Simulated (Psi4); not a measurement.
# CCSD(T)/cc-pVTZ (sweep point 2) run of HBr (hydrogen bromide)

What is the energy change on altering one bond length of HBr (hydrogen bromide) at CCSD(T)/cc-pVTZ (sweep point 2)? Input form: a Python script.

Program for the calculation: Psi4 1.11.

**Experimental background.**

Compiled equilibrium bond lengths of gaseous HBr are 0.1414 nm from spectroscopy [12] and 1.4145 Å from microwave spectroscopy [14]; a bond length of 1.41 Å is also tabulated [13]. Rotational constants were obtained from infrared line positions of the gas in an absorption cell, with a grating spectrometer that fully separated the lines of the two bromine isotopes [8]. For H⁷⁹Br, B₀ is 8.3516 ± 0.0001 cm⁻¹ and B₁ is 8.1190 ± 0.0001 cm⁻¹; for H⁸¹Br they are 8.3490 ± 0.0002 and 8.1165 ± 0.0002 cm⁻¹ [8]. The derived equilibrium constant of H⁷⁹Br, Bₑ = 8.4678 ± 0.0001 cm⁻¹ [8], is the one that corresponds to a calculated minimum-energy geometry. A compiled B of 8.46 cm⁻¹ [7] lies close to this equilibrium constant and well above B₀. The same infrared study places the fundamental of H⁷⁹Br at 2558.939 ± 0.001 cm⁻¹, and the first overtone at 5027.378 cm⁻¹ for H⁷⁹Br and 5026.636 cm⁻¹ for H⁸¹Br [8]. It also quotes a third overtone of H⁷⁹Br at 9694.495 cm⁻¹ from earlier photographic work [8]. Anharmonic analysis of the band centres gives a harmonic frequency ωₑ of 2649.855 cm⁻¹ for H⁷⁹Br [8]. Anharmonicity thus lowers the fundamental by about 91 cm⁻¹, and a harmonic calculation belongs beside ωₑ. Of the compiled stretching frequencies, 2558 cm⁻¹ for the vapour [18] matches the fundamental and 2650 cm⁻¹ [12] the harmonic value.

The compiled dissociation energies are 87.5 kcal/mol at 298 K [1], 87 kcal/mol [3] and 362 kJ/mol [2], which agree to within about 4 kJ/mol. A static well depth computed without spin-orbit coupling lies higher than the dissociation energy at absolute zero for two reasons: the zero-point energy of the molecule takes away about 16 kJ/mol, and the spin-orbit stabilisation of the free bromine atom about 15 kJ/mol more. At 298 K, thermal enthalpy restores about 4 kJ/mol. The enthalpy of formation of the gas from the elements is compiled as −36.2 kJ/mol [4, 5] and as −8.66 kcal/mol [6], the same value in different units; at 298 K the reference state of bromine is the liquid, so a calculation that starts from gaseous Br₂ must also include its vaporisation. The permanent dipole moment is compiled as 2.74 × 10⁻³⁰ C m [9], 0.82 D [10] and 0.827 D [11], which agree to about one per cent. Mean polarisability volumes are 3.49 Å³ from molar refraction [16], 3.58 × 10⁻²⁴ cm³ in an older compilation [15] and 3.61 × 10⁻²⁴ cm³ [17]; 1 Å³ equals 10⁻²⁴ cm³, so these values span 0.12 Å³. For the deuterated molecule DBr, the magnitude of the ⁷⁹Br nuclear quadrupole coupling is compiled as 533 MHz [19]. Comparison with a computed electric field gradient also requires the quadrupole moment of the ⁷⁹Br nucleus.

Sources

[1] a printed reference work, on bond dissociation energies of gaseous molecules
[2] a printed reference work, on chemical bonds, bond energies and intermolecular forces
[3] a printed reference work, on electronegativity, bond polarity and oxidation numbers
[4] a printed reference work, on thermochemical and physical properties of inorganic compounds
[5] a printed reference work, on standard thermodynamic data of elements and compounds
[6] a printed reference work, on heats and free energies of formation of compounds
[7] a printed reference work, on rotational energy levels and spectroscopy of linear molecules
[8] "Infrared Spectrum of Hydrobromic Aid" (1960, doi:10.6028/jres.064A.039)
[9] a printed reference work, on preparation and properties of halogens and hydrogen halides
[10] a printed reference work, on bond lengths and dipole moments of small molecules
[11] a printed reference work, on permittivity and dipole moments of gases
[12] a printed reference work, on molecular spectroscopy data for small molecules
[13] a printed reference work, on bond energies and bond lengths of simple molecules
[14] a printed reference work, on bond lengths and angles of gas-phase inorganic molecules
[15] a printed reference work, on heats of formation and intermolecular forces of molecules
[16] a printed reference work, on dipole moments and polarizabilities of small molecules
[17] a printed reference work, on molecular dipole moments, polarizabilities and electron affinities
[18] a printed reference work, on XH stretching frequencies of simple hydrides
[19] a printed reference work, on nuclear quadrupole coupling in diatomic halides

The runs below aren't set against these values.

## Step 1: The molecule

HBr has 2 atoms, charge 0, and is taken as a singlet. As SMILES, `Br`. The shape is that of a GFN2-xTB optimisation.

Bond lengths: Br1–H2 1.401 Å.

## Step 2: The energy at CCSD(T)/cc-pVTZ (sweep point 2)

calc.py reads:

```python
import psi4

psi4.set_memory(1600000000)
psi4.set_num_threads(1)
psi4.set_output_file('brh.out', False)

geom = psi4.geometry("""
Br    -1.12419807     0.40619663    -0.56850521
H      1.12419807    -0.40619663     0.56850521
units bohr
symmetry c1
""")

options = {'basis': 'cc-pVTZ', 'reference': 'rhf', 'puream': True, 'scf_type': 'pk', 'num_frozen_docc': 9}
psi4.set_options(options)

E = psi4.energy("ccsd(t)")
print(f'total energy {E:.8f} hartree = {E * 27.211386:.5f} eV')
for k, v in sorted(psi4.core.scalar_variables().items()):
    print(f'{k:45s} {v:18.10f}')
```

On the command line:

```console
$ python calc.py
```

brh.out:

```text
[...]
  Running in c1 symmetry.
[...]
  Nuclear repulsion =   13.221146475453573
[...]
  Multiplicity = 1
[...]
  Nalpha       = 18
  Nbeta        = 18
[...]
    Number of basis functions: 57
[...]
   @RHF iter   1: -2572.86374979619040   -1.60173e+00   1.64623e-02 ADIIS/DIIS
[...]
   @RHF iter  10: -2573.04837950814999   -1.81899e-12   8.15637e-10 DIIS
[...]
    Orbital Energies [Eh]
    ---------------------
    Doubly Occupied:
       1A   -490.033446     2A    -65.174234     3A    -58.529338
       4A    -58.528100     5A    -58.528100     6A     -9.848569
       7A     -7.460349     8A     -7.453430     9A     -7.453430
      10A     -3.204055    11A     -3.200016    12A     -3.200016
      13A     -3.191752    14A     -3.191752    15A     -1.035643
      16A     -0.584339    17A     -0.434501    18A     -0.434501
[...]
  @RHF Final Energy: -2573.04837950814999
   => Energetics <=
    Nuclear Repulsion Energy =             13.2211464754535726
    One-Electron Energy =               -3609.5679102685312500
    Two-Electron Energy =                1023.2983842849278062
    Total Energy =                      -2573.0483795081499920
[...]
 Multipole Moments:
 ------------------------------------------------------------------------------------
     Multipole            Electronic (a.u.)      Nuclear  (a.u.)        Total (a.u.)
 ------------------------------------------------------------------------------------
 L = 1.  Multiply by 2.5417464519 to convert [e a0] to [Debye]
 Dipole X            :         -0.0000000           -0.0000000           -0.0000000
 Dipole Y            :          0.0000000            0.0000000            0.0000000
 Dipole Z            :         -1.0498540            1.4455699            0.3957159
 Magnitude           :                                                    0.3957159
[...]
      * MP2 total energy                      = -2573.286044838665475
[...]
      * CCSD total energy                     = -2573.300002297057745
[...]
      * CCSD(T) total energy                  = -2573.308275178090753
```

The script printed:

```text
total energy -2573.30827518 hartree = -70023.28477 eV
(T) CORRECTION ENERGY                              -0.0082728810
CC D1 DIAGNOSTIC                                    0.0126899863
CC D2 DIAGNOSTIC                                    0.1456728942
CC NEW D1 DIAGNOSTIC                                0.0126899863
CC T1 DIAGNOSTIC                                    0.0049691733
CCSD CORRELATION ENERGY                            -0.2516227889
CCSD DOUBLES ENERGY                                -0.2516227889
CCSD ITERATIONS                                    11.0000000000
CCSD OPPOSITE-SPIN CORRELATION ENERGY              -0.1888180144
CCSD SAME-SPIN CORRELATION ENERGY                  -0.0628047745
CCSD SINGLES ENERGY                                 0.0000000000
CCSD TOTAL ENERGY                               -2573.3000022971
CCSD(T) CORRELATION ENERGY                         -0.2598956699
CCSD(T) TOTAL ENERGY                            -2573.3082751781
CURRENT CORRELATION ENERGY                         -0.2598956699
CURRENT ENERGY                                  -2573.3082751781
CURRENT REFERENCE ENERGY                        -2573.0483795081
DD SOLVATION ENERGY                                 0.0000000000
HF KINETIC ENERGY                                2573.1120867451
HF POTENTIAL ENERGY                             -5146.1604662532
HF TOTAL ENERGY                                 -2573.0483795081
HF VIRIAL RATIO                                     1.9999752412
MP2 CORRELATION ENERGY                             -0.2376653305
MP2 DOUBLES ENERGY                                 -0.2376653305
MP2 OPPOSITE-SPIN CORRELATION ENERGY               -0.1716687894
MP2 SAME-SPIN CORRELATION ENERGY                   -0.0659965411
MP2 SINGLES ENERGY                                 -0.0000000000
MP2 TOTAL ENERGY                                -2573.2860448387
NUCLEAR REPULSION ENERGY                           13.2211464755
ONE-ELECTRON ENERGY                             -3609.5679102685
PCM POLARIZATION ENERGY                             0.0000000000
PE ENERGY                                           0.0000000000
SCF ITERATION ENERGY                            -2573.0483795081
SCF ITERATIONS                                     10.0000000000
SCF TOTAL ENERGY                                -2573.0483795081
TWO-ELECTRON ENERGY                              1023.2983842849
```

It took 14 s on 1 thread of Intel Xeon 6975P-C (Granite Rapids), shared host; peak memory 1 GiB.

## Step 3: The distorted shape at the same level

job.py reads:

```python
import psi4

psi4.set_memory('1600 MB')
psi4.set_num_threads(1)
psi4.set_output_file('output.dat', False)

geom = psi4.geometry("""
0 1
Br    -2.92294900     1.05612258    -1.47813055
H      1.12419807    -0.40619663     0.56850521
units au
symmetry c1
""")

psi4.set_options({
    'basis': 'cc-pVTZ',
    'puream': True,
    'scf_type': 'pk',
    'num_frozen_docc': 9,
})

E = psi4.energy("ccsd(t)")
print(f'ccsd(t) energy: {E:.10f} Eh')
for k, v in sorted(psi4.core.scalar_variables().items()):
    print(f'{k:45s} {v:18.10f}')
```

On the command line:

```console
$ python job.py
```

output.dat:

```text
[...]
  Running in c1 symmetry.
[...]
  Nuclear repulsion =    7.345020217454590
[...]
  Multiplicity = 1
[...]
  Nalpha       = 18
  Nbeta        = 18
[...]
    Number of basis functions: 57
[...]
   @RHF iter   1: -2572.55417015893499   -1.74055e+00   1.77527e-02 ADIIS/DIIS
[...]
   @RHF iter  10: -2572.88680255630561   -2.31921e-11   7.47500e-09 DIIS
[...]
    Orbital Energies [Eh]
    ---------------------
    Doubly Occupied:
       1A   -490.047253     2A    -65.185588     3A    -58.541367
       4A    -58.539090     5A    -58.539090     6A     -9.856978
       7A     -7.469701     8A     -7.460008     9A     -7.460008
      10A     -3.213780    11A     -3.209559    12A     -3.209559
      13A     -3.196917    14A     -3.196917    15A     -0.977725
      16A     -0.426041    17A     -0.426041    18A     -0.422680
[...]
  @RHF Final Energy: -2572.88680255630561
   => Energetics <=
    Nuclear Repulsion Energy =              7.3450202174545902
    One-Electron Energy =               -3597.7070405272324933
    Two-Electron Energy =                1017.4752177534722932
    Total Energy =                      -2572.8868025563056108
[...]
 Multipole Moments:
 ------------------------------------------------------------------------------------
     Multipole            Electronic (a.u.)      Nuclear  (a.u.)        Total (a.u.)
 ------------------------------------------------------------------------------------
 L = 1.  Multiply by 2.5417464519 to convert [e a0] to [Debye]
 Dipole X            :          0.0000000           -0.0000000            0.0000000
 Dipole Y            :         -0.0000000           -0.0000000           -0.0000000
 Dipole Z            :         -1.8718219            2.6020475            0.7302257
 Magnitude           :                                                    0.7302257
[...]
      * MP2 total energy                      = -2573.141750017793584
[...]
      * CCSD total energy                     = -2573.171545324941235
[...]
      * CCSD(T) total energy                  = -2573.186996554939469
```

Standard output:

```text
ccsd(t) energy: -2573.1869965549 Eh
(T) CORRECTION ENERGY                              -0.0154512300
CC D1 DIAGNOSTIC                                    0.0677730286
CC D2 DIAGNOSTIC                                    0.4073147850
CC NEW D1 DIAGNOSTIC                                0.0677730286
CC T1 DIAGNOSTIC                                    0.0168044541
CCSD CORRELATION ENERGY                            -0.2847427686
CCSD DOUBLES ENERGY                                -0.2847427686
CCSD ITERATIONS                                    14.0000000000
CCSD OPPOSITE-SPIN CORRELATION ENERGY              -0.2260766576
CCSD SAME-SPIN CORRELATION ENERGY                  -0.0586661110
CCSD SINGLES ENERGY                                 0.0000000000
CCSD TOTAL ENERGY                               -2573.1715453249
CCSD(T) CORRELATION ENERGY                         -0.3001939986
CCSD(T) TOTAL ENERGY                            -2573.1869965549
CURRENT CORRELATION ENERGY                         -0.3001939986
CURRENT ENERGY                                  -2573.1869965549
CURRENT REFERENCE ENERGY                        -2572.8868025563
DD SOLVATION ENERGY                                 0.0000000000
HF KINETIC ENERGY                                2572.5785879993
HF POTENTIAL ENERGY                             -5145.4653905556
HF TOTAL ENERGY                                 -2572.8868025563
HF VIRIAL RATIO                                     2.0001198076
MP2 CORRELATION ENERGY                             -0.2549474615
MP2 DOUBLES ENERGY                                 -0.2549474615
MP2 OPPOSITE-SPIN CORRELATION ENERGY               -0.1905355999
MP2 SAME-SPIN CORRELATION ENERGY                   -0.0644118616
MP2 SINGLES ENERGY                                 -0.0000000000
MP2 TOTAL ENERGY                                -2573.1417500178
NUCLEAR REPULSION ENERGY                            7.3450202175
ONE-ELECTRON ENERGY                             -3597.7070405272
PCM POLARIZATION ENERGY                             0.0000000000
PE ENERGY                                           0.0000000000
SCF ITERATION ENERGY                            -2572.8868025563
SCF ITERATIONS                                     10.0000000000
SCF TOTAL ENERGY                                -2572.8868025563
TWO-ELECTRON ENERGY                              1017.4752177535
```

Wall time 14 s (1 thread of Intel Xeon 6975P-C (Granite Rapids), shared host); peak memory 1 GiB.

## Step 4: Summary of results

Level: CCSD(T)/cc-pVTZ (sweep point 2), 9 core orbitals frozen.

| quantity | value |
| --- | --- |
| first shape: total energy | -2573.30828 Eh |
| first shape: HOMO energy (Hartree–Fock orbitals) | -11.82 eV |
| first shape: LUMO energy (Hartree–Fock orbitals) | 3.06 eV |
| first shape: HOMO–LUMO gap (Hartree–Fock orbitals) | 14.88 eV |
| first shape: correlation energy (9 core orbitals frozen) | -259.9 mEh |
| first shape: (T) correction | -8.27 mEh |
| first shape: T1 diagnostic | 0.005 |
| distorted shape: total energy | -2573.18700 Eh |
| distorted shape: HOMO energy (Hartree–Fock orbitals) | -11.50 eV |
| distorted shape: LUMO energy (Hartree–Fock orbitals) | -2.52 eV |
| distorted shape: HOMO–LUMO gap (Hartree–Fock orbitals) | 8.98 eV |
| distorted shape: correlation energy (9 core orbitals frozen) | -300.2 mEh |
| distorted shape: (T) correction | -15.45 mEh |
| distorted shape: T1 diagnostic | 0.017 |
| energy change with the Br1–H2 bond stretched from 1.401 to 2.522 Å | 3.300 eV |

One bond (distorted shape) is far stretched, which a spin-restricted single reference describes badly; perturbation theory on it can break down and give far too much correlation. With the Br1–H2 bond stretched from 1.401 to 2.522 Å the energy rises by 3.30 eV (76 kcal/mol). The first shape isn't relaxed at this level, so the change isn't measured from a minimum. A restricted reference can't describe the breaking bond well at this length. The triples (first shape) make up 3.2 % of the correlation energy. The triples (distorted shape) make up 5.1 % of the correlation energy.
